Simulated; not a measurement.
# Sb2Se3: relaxing cell and atoms and phonons

Aim: for Sb2Se3, 2 runs in a chain (relaxing cell and atoms and phonons).

Program: an electronic-structure code. Level of theory: DFT PBE+D3(BJ), scalar-relativistic, plane waves, PAW. These are calculated values, not measurements.

**Experimental background.**

Q: Which phase is meant, and how large is its cell?

A: It is the orthorhombic stibnite-type phase, Pnma, often described in the permuted setting Pbnm, with c as the short axis. A single-crystal cell volume of 545.6 Å³, quoted from earlier work, compares with 543.3 Å³ for a near-stoichiometric polycrystalline film on Mo-coated glass, where the cell is compressed [7]. The crystal value is therefore the better reference for an ideal lattice. X-ray diffraction on a sputtered film treated with SbCl₃ gave a = 11.594 and b = 11.733 Å in the Pbnm setting, each ±0.001 Å [6]. Both lengths are shorter than is usual for crystals and are a doubtful guide to the ideal cell.

Q: What is known of the band gap?

A: Photoreflectance on a Bridgman crystal annealed in sulfur and selenium vapour puts the direct free-exciton transition at 1.3297 ± 0.0001 eV, from a fit extrapolated to 0 K [1]. The band gap itself lies higher by the exciton binding energy. Absorption edges of another single crystal, for light polarized parallel and perpendicular to c respectively, are 1.191 and 1.220 eV at room temperature and 1.278 and 1.294 eV at 11 K; the 11 K edges are slightly below those at 50 K [2]. An exciton series at 11 K, seen with light polarized perpendicular to c, was read as a gap of 1.442 eV with a binding energy of 0.130 eV [2]. That binding energy is unusually large for so polarizable a crystal, which makes this gap doubtful too. The same work estimates valence-band splittings at Γ of 35 meV, attributed to spin–orbit coupling, and 13 meV, attributed to the crystal field [2]. In an orthorhombic crystal the two effects do not separate cleanly.

Q: Which phonon and dielectric data are there?

A: Raman spectra of a single crystal at ambient pressure, excited at 532 nm, show modes at 105, 122.6, 131, 155.2, 181, 189.6 and 213.3 cm⁻¹ [3]. Fits to thermal line broadening give effective LO phonon energies of 11.7 ± 2.6 meV from photoreflectance and 11.3 meV from photoluminescence [1]; these are not directly observed modes. Compiled values, not suited to fine tests, include high-frequency dielectric constants of 13.7 for E parallel to a and 15.1 for E parallel to c and a lowest infrared TO mode at 45 cm⁻¹ for E parallel to c [5], as well as a static dielectric constant of 120 along the short c axis and a Debye temperature of 240 K [4].

Q: What happens under pressure?

A: Single crystals turn from insulating to metal-like near 3 GPa, a change that the source relates to a topological transition [3]. At 10 GPa the resistance begins to drop at about 2.2 K, but zero resistance is reached only above 15 GPa; Tc is 6 K at 20 GPa [3]. New Raman modes appear at 200 cm⁻¹ near 10 GPa and at about 190 cm⁻¹ near 20 GPa [3].

Q: Where is the valence-band edge relative to vacuum?

A: Ultraviolet photoemission on evaporated films places it at −5.46 eV for Se-rich and −5.45 eV for Sb-rich material [8]. The difference is too small to count as a composition effect.

Sources

[1] "Photoreflectance and Photoluminescence Study of Antimony Selenide Crystals" (2022, doi:10.1021/acsaem.2c02131)
[2] "Excitonic and electronic transitions in Me–Sb2Se3 structures" (2020, doi:10.3762/bjnano.11.89)
[3] "Superconductivity in Strong Spin Orbital Coupling Compound Sb2Se3" (2014, arXiv:1411.4533)
[4] a printed reference work, on properties of layered group V chalcogenide semiconductors
[5] a printed reference work, on infrared phonons and permittivity of chalcogenide semiconductors
[6] "A Novel Thermochemical Metal Halide Treatment for High-Performance Sb2Se3 Photocathodes" (2020, doi:10.3390/nano11010052)
[7] "Does Sb2Se3 Admit Nonstoichiometric Conditions? How Modifying the Overall Se Content Affects the Structural, Optical, and Optoelectronic Properties of Sb2Se3 Thin Films" (2022, doi:10.1021/acsami.1c20764)
[8] "Distinctive Deep‐Level Defects in Non‐Stoichiometric Sb2Se3 Photovoltaic Materials" (2022, doi:10.1002/advs.202105268)

The values used for the comparison:

“Superconductivity in Strong Spin Orbital Coupling Compound Sb2Se3”, 2014, arxiv:1411.4533 reports, for a bulk crystal of Sb2Se3: Raman line 105 cm⁻¹.

The results are compared with them further down.

## Step 1: Starting point

It takes space group Pnma (No. 62, orthorhombic). The conventional cell has a = 11.770 Å, b = 3.962 Å, c = 11.620 Å, α = 90.00°, β = 90.00°, γ = 90.00°. Sb (site symmetry m) has 3 Se at 2.66 Å as nearest neighbours. Around Sb (site symmetry m) lie 3 Se at 2.58 to 2.78 Å. Se (site symmetry m) is surrounded by 1 Sb at 2.58 Å. Se (site symmetry m) is surrounded by 2 Sb at 2.66 Å. Around Se (site symmetry m) lie 3 Sb at 2.66 to 2.78 Å.

Structure file:

```xyz
20
Lattice="11.7700 0.0000 0.0000 0.0000 3.9620 0.0000 0.0000 0.0000 11.6200" Properties=species:S:1:pos:R:3 pbc="T T T"
Sb    0.3590    0.9905    3.8114
Sb   11.4110    2.9715    7.8086
Sb    5.5260    2.9715    9.6214
Sb    6.2440    0.9905    1.9986
Sb    1.7396    2.9715    0.4613
Sb   10.0304    0.9905   11.1587
Sb    4.1454    0.9905    6.2713
Sb    7.6246    2.9715    5.3487
Se    0.6285    0.9905   10.1466
Se   11.1415    2.9715    1.4734
Se    5.2565    2.9715    4.3366
Se    6.5135    0.9905    7.2834
Se    1.5325    2.9715    5.1523
Se   10.2375    0.9905    6.4677
Se    4.3525    0.9905   10.9623
Se    7.4175    2.9715    0.6577
Se    2.5094    0.9905    2.2485
Se    9.2606    2.9715    9.3715
Se    3.3756    2.9715    8.0585
Se    8.3944    0.9905    3.5615
```

## Step 2: Relaxing cell and atoms: Sb2Se3, no spin, 3 GPa

input.yaml

```yaml
crystal:
  lattice:
    - [11.77, 0.0, 0.0]
    - [0.0, 3.962, 0.0]
    - [0.0, 0.0, 11.62]
  atoms:
    - { symbol: Sb, position: [0.0305, 0.25, 0.328] }
    - { symbol: Sb, position: [0.9695, 0.75, 0.672] }
    - { symbol: Sb, position: [0.4695, 0.75, 0.828] }
    - { symbol: Sb, position: [0.5305, 0.25, 0.172] }
    - { symbol: Sb, position: [0.1478, 0.75, 0.0397] }
    - { symbol: Sb, position: [0.8522, 0.25, 0.9603] }
    - { symbol: Sb, position: [0.3522, 0.25, 0.5397] }
    - { symbol: Sb, position: [0.6478, 0.75, 0.4603] }
    - { symbol: Se, position: [0.0534, 0.25, 0.8732] }
    - { symbol: Se, position: [0.9466, 0.75, 0.1268] }
    - { symbol: Se, position: [0.4466, 0.75, 0.3732] }
    - { symbol: Se, position: [0.5534, 0.25, 0.6268] }
    - { symbol: Se, position: [0.1302, 0.75, 0.4434] }
    - { symbol: Se, position: [0.8698, 0.25, 0.5566] }
    - { symbol: Se, position: [0.3698, 0.25, 0.9434] }
    - { symbol: Se, position: [0.6302, 0.75, 0.0566] }
    - { symbol: Se, position: [0.2132, 0.25, 0.1935] }
    - { symbol: Se, position: [0.7868, 0.75, 0.8065] }
    - { symbol: Se, position: [0.2868, 0.75, 0.6935] }
    - { symbol: Se, position: [0.7132, 0.25, 0.3065] }
scf:
  occupations: { method: gaussian, width: 0.03 }
output:
  forces: true
  stress: true
  eigenvalues: true
hamiltonian:
  xc: pbe
  dispersion: d3bj
kpoints:
  mp_grid: { grid: [3, 9, 3] }
relax:
  f_tol: 0.001
  max_steps: 60
  cell: { stress_tol: 0.02, p_target: 3 }
```

Started as:

```
$ dft run input.yaml --threads 16 --pin off --max-ram 28672MiB --backend cpu --events-out ev --progress --plain --runs-dir out
```

Standard output:

```text
Warning: RAYON_NUM_THREADS=16 ignored (pool sized by the plan → 16); use --threads N
Engine: dft, x86_64-unknown-linux-gnu
Pseudopotentials: kind: paw
Pseudopotential: Sb, paw, valence charge 15, recommended cutoff 420 eV (normal), Sb.paw
Pseudopotential: Se, paw, valence charge 16, recommended cutoff 420 eV (normal), Se.paw
Functional definition: PBE
  parameter kappa = 0.804
  parameter beta = 0.06672455060314922
  exchange = pbe_x(kappa = kappa, mu = beta*pi^2/3)
  correlation = pbe_c(beta = beta)
Crystal: 20 atoms, lattice volume = 541.872 Å³
Basis set: ecut = 420 eV, 10641 PW (Γ), exchange–correlation on 160×54×160 points (8 copies of the dense FFT grid, shifted against one another)
Bands: 188, of which v1, the nominal top of the filled ones, is band 156 counted from 1 (155 counted from 0)
Symmetry: 8 space group operations
Space group: Pnma (ITA 62), of the structure as read, at distance tolerance 8.2e-5 Å
k-points: 20 of 81
Non-local potential: Sb, projectors of the file, l = 0: 2, l = 1: 2, l = 2: 2, l = 3: 2
Non-local potential: Se, projectors of the file, l = 0: 2, l = 1: 2, l = 2: 3, l = 3: 1
PAW form: soft (Blöchl's): semilocal exchange-correlation on the pseudo side does not see the compensation charge
PAW one-centre angular grid: Sb, 590 points (default); XC on 64 Gauss nodes
PAW one-centre angular grid: Se, 590 points (default); XC on 64 Gauss nodes
Initial density: superposition of atomic densities (neutral atoms: chi_scale 0, normalization atom), corrected by the library's trained network
Initial wavefunctions: pseudopotential atomic-orbital guess
Functional: x = pbe(κ = 0.804, μ = 0.2195149727645171), c = pbe(β = 0.06672455060314922)
SCF iter   1: F=—  HF=-117517.598138 eV  |F-HF|=—  |Δ(HF+E_count)|=         —  Δρ=1.43e-3  dr2=2.46e-2  ethr=1.77e-3  ⟨swp⟩=6.0  Hψ=13933  notcnv=0  defer=52
preconditioner: auto → Resta (q_TF=auto, 2.488 Å⁻¹)  ε∞=4.3  [insulator: Δε(μ)=1.014 eV  Ē_g=9.360 eV  σ=0.030 eV  W_gap=1.00  n_scr=142 (ndim 8)  ℏωp=16.9 eV  f_vac=0.051  D(μ)=0.00/eV (n_scr^D=0)  ε∞_Penn≈4.3]
SCF iter   2: F=—  HF=-117517.591881 eV  |F-HF|=—  |Δ(HF+E_count)|=   6.26e-3  Δρ=8.04e-4  dr2=3.99e-3  ethr=7.89e-6  ⟨swp⟩=3.5  Hψ=7325  notcnv=0  defer=421
SCF iter   3: F=—  HF=-117517.593492 eV  |F-HF|=—  |Δ(HF+E_count)|=   1.61e-3  Δρ=2.82e-4  dr2=4.13e-4  ethr=1.28e-6  ⟨swp⟩=2.8  Hψ=6350  notcnv=0  defer=421
SCF iter   4: F=—  HF=-117517.593760 eV  |F-HF|=—  |Δ(HF+E_count)|=   2.68e-4  Δρ=1.21e-4  dr2=9.32e-5  ethr=1.32e-7  ⟨swp⟩=2.0  Hψ=6350  notcnv=0  defer=421
SCF iter   5: F=—  HF=-117517.594028 eV  |F-HF|=—  |Δ(HF+E_count)|=   2.68e-4  Δρ=3.72e-5  dr2=1.52e-5  ethr=2.99e-8  ⟨swp⟩=2.0  Hψ=4750  notcnv=0  defer=421
SCF iter   6: F=—  HF=-117517.594036 eV  |F-HF|=—  |Δ(HF+E_count)|=   8.01e-6  Δρ=1.78e-5  dr2=2.97e-6  ethr=4.88e-9  ⟨swp⟩=2.0  Hψ=5790  notcnv=0  defer=421
SCF iter   7: F=—  HF=-117517.594042 eV  |F-HF|=—  |Δ(HF+E_count)|=   6.12e-6  Δρ=6.18e-6  dr2=4.45e-7  ethr=9.52e-10  ⟨swp⟩=2.0  Hψ=5790  notcnv=0  defer=421
SCF iter   8: F=-117517.594042 eV  HF=-117517.594042 eV  |F-HF|=3.05e-8  |Δ(HF+E_count)|=   4.50e-7  Δρ=2.49e-6  dr2=6.26e-8  ethr=3.21e-11  ⟨swp⟩=10.8  Hψ=20375  notcnv=0
SCF 1 converged in 8 iterations: F = -117517.594042 eV  dr2 = 6.26e-8
relax step   1: F+E_penalty+E_count = -117517.59404230 eV  Δ(F+E_penalty+E_count) = +0.000e0 eV  max|allowed force component| = 4.246e-1 eV/Å  Δτ_max = 0.0000 Å  P = +0.942 GPa  Ω = 541.872 Å³  (8 SCF iters, dr2 threshold 1.00e-7 eV, accepted)
[... from here on, the SCF cycles and remarks between the steps are left out ...]
relax step   2: F+E_penalty+E_count = -117516.98316877 eV  Δ(F+E_penalty+E_count) = +6.109e-1 eV  max|allowed force component| = 4.416e-1 eV/Å  Δτ_max = 0.1388 Å  P = +5.592 GPa  Ω = 478.510 Å³  energy of the carried Pulay correction = +9.722e-3 eV  (8 SCF iters, dr2 threshold 2.00e-6 eV, accepted)
relax step   3: F+E_penalty+E_count = -117517.50932356 eV  Δ(F+E_penalty+E_count) = -5.262e-1 eV  max|allowed force component| = 2.336e-1 eV/Å  Δτ_max = 0.0583 Å  P = +3.101 GPa  Ω = 496.282 Å³  energy of the carried Pulay correction = +6.875e-3 eV  (6 SCF iters, dr2 threshold 2.00e-6 eV, accepted)
relax step   4: F+E_penalty+E_count = -117517.44400464 eV  Δ(F+E_penalty+E_count) = +6.532e-2 eV  max|allowed force component| = 1.479e-1 eV/Å  Δτ_max = 0.1819 Å  P = +2.989 GPa  Ω = 490.164 Å³  energy of the carried Pulay correction = +7.844e-3 eV  (7 SCF iters, dr2 threshold 2.00e-6 eV, accepted)
relax step   5: F+E_penalty+E_count = -117517.45183146 eV  Δ(F+E_penalty+E_count) = -7.827e-3 eV  max|allowed force component| = 6.618e-2 eV/Å  Δτ_max = 0.0493 Å  P = +3.104 GPa  Ω = 489.291 Å³  energy of the carried Pulay correction = +7.983e-3 eV  (6 SCF iters, dr2 threshold 1.37e-6 eV, accepted)
relax step   6: F+E_penalty+E_count = -117517.46667726 eV  Δ(F+E_penalty+E_count) = -1.485e-2 eV  max|allowed force component| = 4.985e-2 eV/Å  Δτ_max = 0.0268 Å  P = +2.982 GPa  Ω = 489.975 Å³  energy of the carried Pulay correction = +7.874e-3 eV  (6 SCF iters, dr2 threshold 2.74e-7 eV, accepted)
relax step   7: F+E_penalty+E_count = -117517.46416443 eV  Δ(F+E_penalty+E_count) = +2.513e-3 eV  max|allowed force component| = 5.579e-3 eV/Å  Δτ_max = 0.0151 Å  P = +3.014 GPa  Ω = 489.718 Å³  energy of the carried Pulay correction = +7.915e-3 eV  (6 SCF iters, dr2 threshold 1.55e-7 eV, accepted)
relax step   8: F+E_penalty+E_count = -117517.46821162 eV  Δ(F+E_penalty+E_count) = -4.047e-3 eV  max|allowed force component| = 2.573e-3 eV/Å  Δτ_max = 0.0029 Å  P = +3.004 GPa  Ω = 489.934 Å³  energy of the carried Pulay correction = +7.881e-3 eV  (6 SCF iters, dr2 threshold 3.12e-9 eV, accepted)
relax step   9: F+E_penalty+E_count = -117517.46945881 eV  Δ(F+E_penalty+E_count) = -1.247e-3 eV  max|allowed force component| = 1.068e-3 eV/Å  Δτ_max = 0.0008 Å  P = +2.994 GPa  Ω = 490.001 Å³  energy of the carried Pulay correction = +7.870e-3 eV  (6 SCF iters, dr2 threshold 4.14e-10 eV, accepted)
relax step  10: F+E_penalty+E_count = -117517.46869520 eV  Δ(F+E_penalty+E_count) = +7.636e-4 eV  max|allowed force component| = 2.146e-4 eV/Å  Δτ_max = 0.0003 Å  P = +3.000 GPa  Ω = 489.959 Å³  energy of the carried Pulay correction = +7.877e-3 eV  (6 SCF iters, dr2 threshold 7.13e-11 eV, accepted)
relax step  11: F+E_penalty+E_count = -117517.46069228 eV  Δ(F+E_penalty+E_count) = +8.003e-3 eV  max|allowed force component| = 3.327e-4 eV/Å  Δτ_max = 0.0000 Å  P = +3.000 GPa  Ω = 489.959 Å³  stress off target by 2.85e-3 GPa  SCF on the basis re-selected at this cell (its energy is not comparable with the rows above)  (7 SCF iters)
basis re-selected at this cell: Δ(F+E_penalty+E_count) = +8.003e-3 eV, ΔP = +0.000 GPa vs the last step (what re-selecting the basis moved, of the pressure what is left beyond the Pulay correction that the steps carried, after the strain that the cell walked since its last selection, with what the two solves' SCF thresholds leave and, on support functions, any second-order correction that the steps lacked; it is no measure of the basis error at this ecutwfc). The dense FFT grid was sized anew with the basis: this SCF ran on 75×27×75 points, the steps before it on 80×27×80, so part of this shift can come from that change (see relax.cell in the input reference). This SCF's stress stands 2.85e-3 GPa from its target on what of the cell is left free (relax.cell.stress_tol is 2.00e-2 GPa) and its largest allowed force component is 3.33e-4 eV/Å (relax.f_tol is 1.00e-3 eV/Å): within both
SCF converged after 7 iterations
Free energy (F): -117517.460692 eV
Harris-Foulkes:  -117517.460692 eV  (|F-HF|=4.37e-11)
Internal energy: -117517.460692 eV  (E = F + TS)
E sigma→0 (E₀):  -117517.460692 eV
Fermi energy:    10.413134 eV
--- Per-component energies (eV) ---
  E_band       = -5534.747805
  E_kinetic    = 3087.217988
  E_local      = -39769.182318  (includes V_loc(G=0)·N_el)
  E_nonlocal   = -4255.668020
  E_hartree    = 19334.505937
  E_xc         = -2367.313543
  E_vxc        = -1959.722589  (∫ρ·V_xc dr)
  E_paw        = -59526.370884  (= ΣΔE_a)
  E_vpaw       = -1306.397320  (= ΣTr[D̂ρ^β])
  E_aug_tail   = -0.007119  (compensation charges beyond the density's cutoff)
  E_ewald      = -34011.847763
  E_disp       = -8.794970  (pairwise vdW)
  E_smearing   = -0.000000  (= −TS)
  E_closure    = 0.000000  (closes the sum)
  Σ components = -117517.460692   (vs F -117517.460692, Δ=0.00e0)
--- Forces (eV/Å), atoms counted from 1 ---
  atom   1  Sb    -0.00026536     0.00000000    -0.00016116
  atom   2  Sb     0.00026536    -0.00000000     0.00016116
  atom   3  Sb     0.00026536    -0.00000000    -0.00016116
  atom   4  Sb    -0.00026536     0.00000000     0.00016116
  atom   5  Sb     0.00013459     0.00000000    -0.00033271
  atom   6  Sb    -0.00013459    -0.00000000     0.00033271
  atom   7  Sb    -0.00013459    -0.00000000    -0.00033271
  atom   8  Sb     0.00013459     0.00000000     0.00033271
  atom   9  Se     0.00007165     0.00000000     0.00009893
  atom  10  Se    -0.00007165    -0.00000000    -0.00009893
  atom  11  Se    -0.00007165     0.00000000     0.00009893
  atom  12  Se     0.00007165    -0.00000000    -0.00009893
  atom  13  Se     0.00027295     0.00000000     0.00008187
  atom  14  Se    -0.00027295    -0.00000000    -0.00008187
  atom  15  Se    -0.00027295    -0.00000000     0.00008187
  atom  16  Se     0.00027295     0.00000000    -0.00008187
  atom  17  Se     0.00014542    -0.00000000     0.00017924
  atom  18  Se    -0.00014542     0.00000000    -0.00017924
  atom  19  Se    -0.00014542    -0.00000000     0.00017924
  atom  20  Se     0.00014542     0.00000000    -0.00017924
  max |Σ_I F_I| component: 6.51e-19 eV/Å
--- Stress (GPa, compression-positive) ---
        2.998470       0.000000       0.000000
        0.000000       3.002853       0.000000
        0.000000       0.000000       2.999939
  P = ⅓ Tr σ = 3.0004 GPa (30.004 kbar)
--- Band table (eV; the first three rows and the last of 20) ---
  k-point 0: bands = ["-37.3702", "-37.3702", "-37.3701", "-37.3701", "-37.3626", "-37.3626", "-37.3624", "-37.3624", "-37.3599", "-37.3599", "-37.3599", "-37.3599", "-37.3592", "-37.3592", "-37.3592", "-37.3592", "-37.3450", "-37.3450", "-37.3450", "-37.3449", "-37.3404", "-37.3404", "-37.3404", "-37.3404", "-37.3382", "-37.3382", "-37.3381", "-37.3381", "-37.3361", "-37.3361", "-37.3360", "-37.3360", "-37.3348", "-37.3348", "-37.3347", "-37.3347", "-37.3315", "-37.3315", "-37.3314", "-37.3314", "-37.3016", "-37.3016", "-37.3014", "-37.3014", "-37.2955", "-37.2955", "-37.2954", "-37.2954", "-37.2660", "-37.2660", "-37.2660", "-37.2660", "-37.2645", "-37.2645", "-37.2640", "-37.2640", "-37.2435", "-37.2435", "-37.2434", "-37.2434", "-19.2285", "-19.2284", "-19.2275", "-19.2275", "-19.2213", "-19.2212", "-19.2190", "-19.2190", "-19.2182", "-19.2181", "-19.2180", "-19.2180", "-19.2139", "-19.2139", "-19.2138", "-19.2136", "-19.2117", "-19.2115", "-19.2112", "-19.2109", "-19.2101", "-19.2101", "-19.2087", "-19.2085", "-19.2060", "-19.2060", "-19.2047", "-19.2043", "-19.1803", "-19.1802", "-19.1791", "-19.1791", "-19.1739", "-19.1738", "-19.1734", "-19.1734", "-19.1674", "-19.1674", "-19.1669", "-19.1668", "-4.6451", "-4.0486", "-3.8078", "-3.7834", "-3.7574", "-3.3277", "-2.9010", "-2.8986", "-2.7950", "-2.3414", "-2.3103", "-2.2761", "0.7275", "0.8154", "1.0706", "1.3462", "1.3566", "1.5924", "2.2941", "3.1267", "4.5252", "5.2151", "5.4976", "5.7503", "6.2880", "6.2988", "6.3241", "6.3602", "6.5595", "6.9457", "7.1394", "7.2124", "7.2481", "7.2732", "7.3761", "7.4287", "7.5161", "7.8865", "7.9802", "8.0048", "8.2459", "8.4431", "8.4451", "8.5538", "8.5632", "8.8898", "8.9169", "9.0541", "9.0771", "9.1096", "9.4050", "9.4388", "9.4979", "9.8285", "10.0370", "10.0627", "10.8114", "11.3029", "11.4861", "11.6866", "11.6981", "11.7757", "11.9967", "11.9998", "12.2418", "12.2566", "12.4719", "12.6323", "12.7399", "12.8524", "12.9695", "13.0305", "13.1151", "13.3815", "13.4513", "13.5177", "14.1811", "14.3500", "14.3821", "14.6250", "14.8685", "14.9969", "15.7204", "15.8309", "15.9997", "16.3717", "16.4715", "17.2308"]
[... 3 lines left out ...]
--- Relaxed structure (10 steps of the walk, 10 accepted, 1 SCFs on fresh bases) ---
  F+E_penalty+E_count = -117517.46069228 eV   max|allowed force component| = 3.327e-4 eV/Å   (the final SCF, on the basis selected at the relaxed cell)
  cell:  # Å, volume = 489.9594 Å³
    - [11.207017823277926, 0.0, 0.0]
    - [0.0, 3.933959464371281, 0.0]
    - [0.0, 0.0, 11.113225708793427]
  atoms:
    - { symbol: Sb, position: [0.007419000820861052, 0.24999999999999997, 0.3295112121580796] }
    - { symbol: Sb, position: [0.9925809991791391, 0.7499999999999999, 0.6704887878419205] }
    - { symbol: Sb, position: [0.4925809991791389, 0.7499999999999999, 0.8295112121580795] }
    - { symbol: Sb, position: [0.507419000820861, 0.24999999999999997, 0.17048878784192043] }
    - { symbol: Sb, position: [0.15867954761620773, 0.7499999999999999, 0.04123536740268658] }
    - { symbol: Sb, position: [0.841320452383792, 0.24999999999999997, 0.9587646325973134] }
    - { symbol: Sb, position: [0.3413204523837924, 0.24999999999999997, 0.5412353674026865] }
    - { symbol: Sb, position: [0.6586795476162075, 0.7499999999999999, 0.4587646325973136] }
    - { symbol: Se, position: [0.05916517873295747, 0.24999999999999997, 0.8669280410530976] }
    - { symbol: Se, position: [0.9408348212670427, 0.7499999999999999, 0.13307195894690246] }
    - { symbol: Se, position: [0.44083482126704254, 0.7499999999999999, 0.3669280410530977] }
    - { symbol: Se, position: [0.5591651787329575, 0.24999999999999997, 0.6330719589469024] }
    - { symbol: Se, position: [0.12942869371246277, 0.7499999999999999, 0.4442960386418908] }
    - { symbol: Se, position: [0.8705713062875372, 0.24999999999999997, 0.5557039613581093] }
    - { symbol: Se, position: [0.37057130628753726, 0.24999999999999997, 0.9442960386418908] }
    - { symbol: Se, position: [0.6294286937124628, 0.7499999999999999, 0.05570396135810927] }
    - { symbol: Se, position: [0.22025757638659124, 0.24999999999999997, 0.2043240943937796] }
    - { symbol: Se, position: [0.779742423613409, 0.7499999999999999, 0.7956759056062201] }
    - { symbol: Se, position: [0.2797424236134088, 0.7499999999999999, 0.70432409439378] }
    - { symbol: Se, position: [0.7202575763865912, 0.24999999999999997, 0.2956759056062204] }
```

Wall time 3.6 min (16 threads of AMD EPYC (Zen 3), shared host); peak memory 7.4 GiB.

The steps of the relaxation:

| step | E - E(step 1) (eV/cell) | largest force component (eV/Å) | pressure (GPa) | volume (Å³) |
| --- | --- | --- | --- | --- |
| 1 | 0.0000 | 0.4246 | 0.94 | 541.87 |
| 2 | 0.6109 | 0.4416 | 5.59 | 478.51 |
| 3 | 0.0847 | 0.2336 | 3.10 | 496.28 |
| 4 | 0.1500 | 0.1479 | 2.99 | 490.16 |
| 5 | 0.1422 | 0.0662 | 3.10 | 489.29 |
| 6 | 0.1274 | 0.0498 | 2.98 | 489.97 |
| 7 | 0.1299 | 0.0056 | 3.01 | 489.72 |
| 8 | 0.1258 | 0.0026 | 3.00 | 489.93 |
| 9 | 0.1246 | 0.0011 | 2.99 | 490.00 |
| 10 | 0.1253 | 0.0002 | 3.00 | 489.96 |
| 11 | 0.1334 | 0.0003 | 3.00 | 489.96 |

Step 1 is the start. Step 11 repeats the geometry before it on a plane-wave basis chosen anew for that cell, so its energy need not be comparable with the rows above.

«Before» is this run's own start.

|  | before | after | change |
| --- | --- | --- | --- |
| a (Å) | 11.770 | 11.207 | -4.8 % |
| b (Å) | 3.962 | 3.934 | -0.7 % |
| c (Å) | 11.620 | 11.113 | -4.4 % |
| volume (Å³/atom) | 27.09 | 24.50 | -9.6 % |
| shortest distance (Å) | 2.575 | 2.646 | +2.7 % |
| space group (0.01 Å) | Pnma | Pnma | same |

The run keeps the 8 symmetry operations of the start, so it could not have lowered the symmetry.

(Part 1 of 2 ends here.)
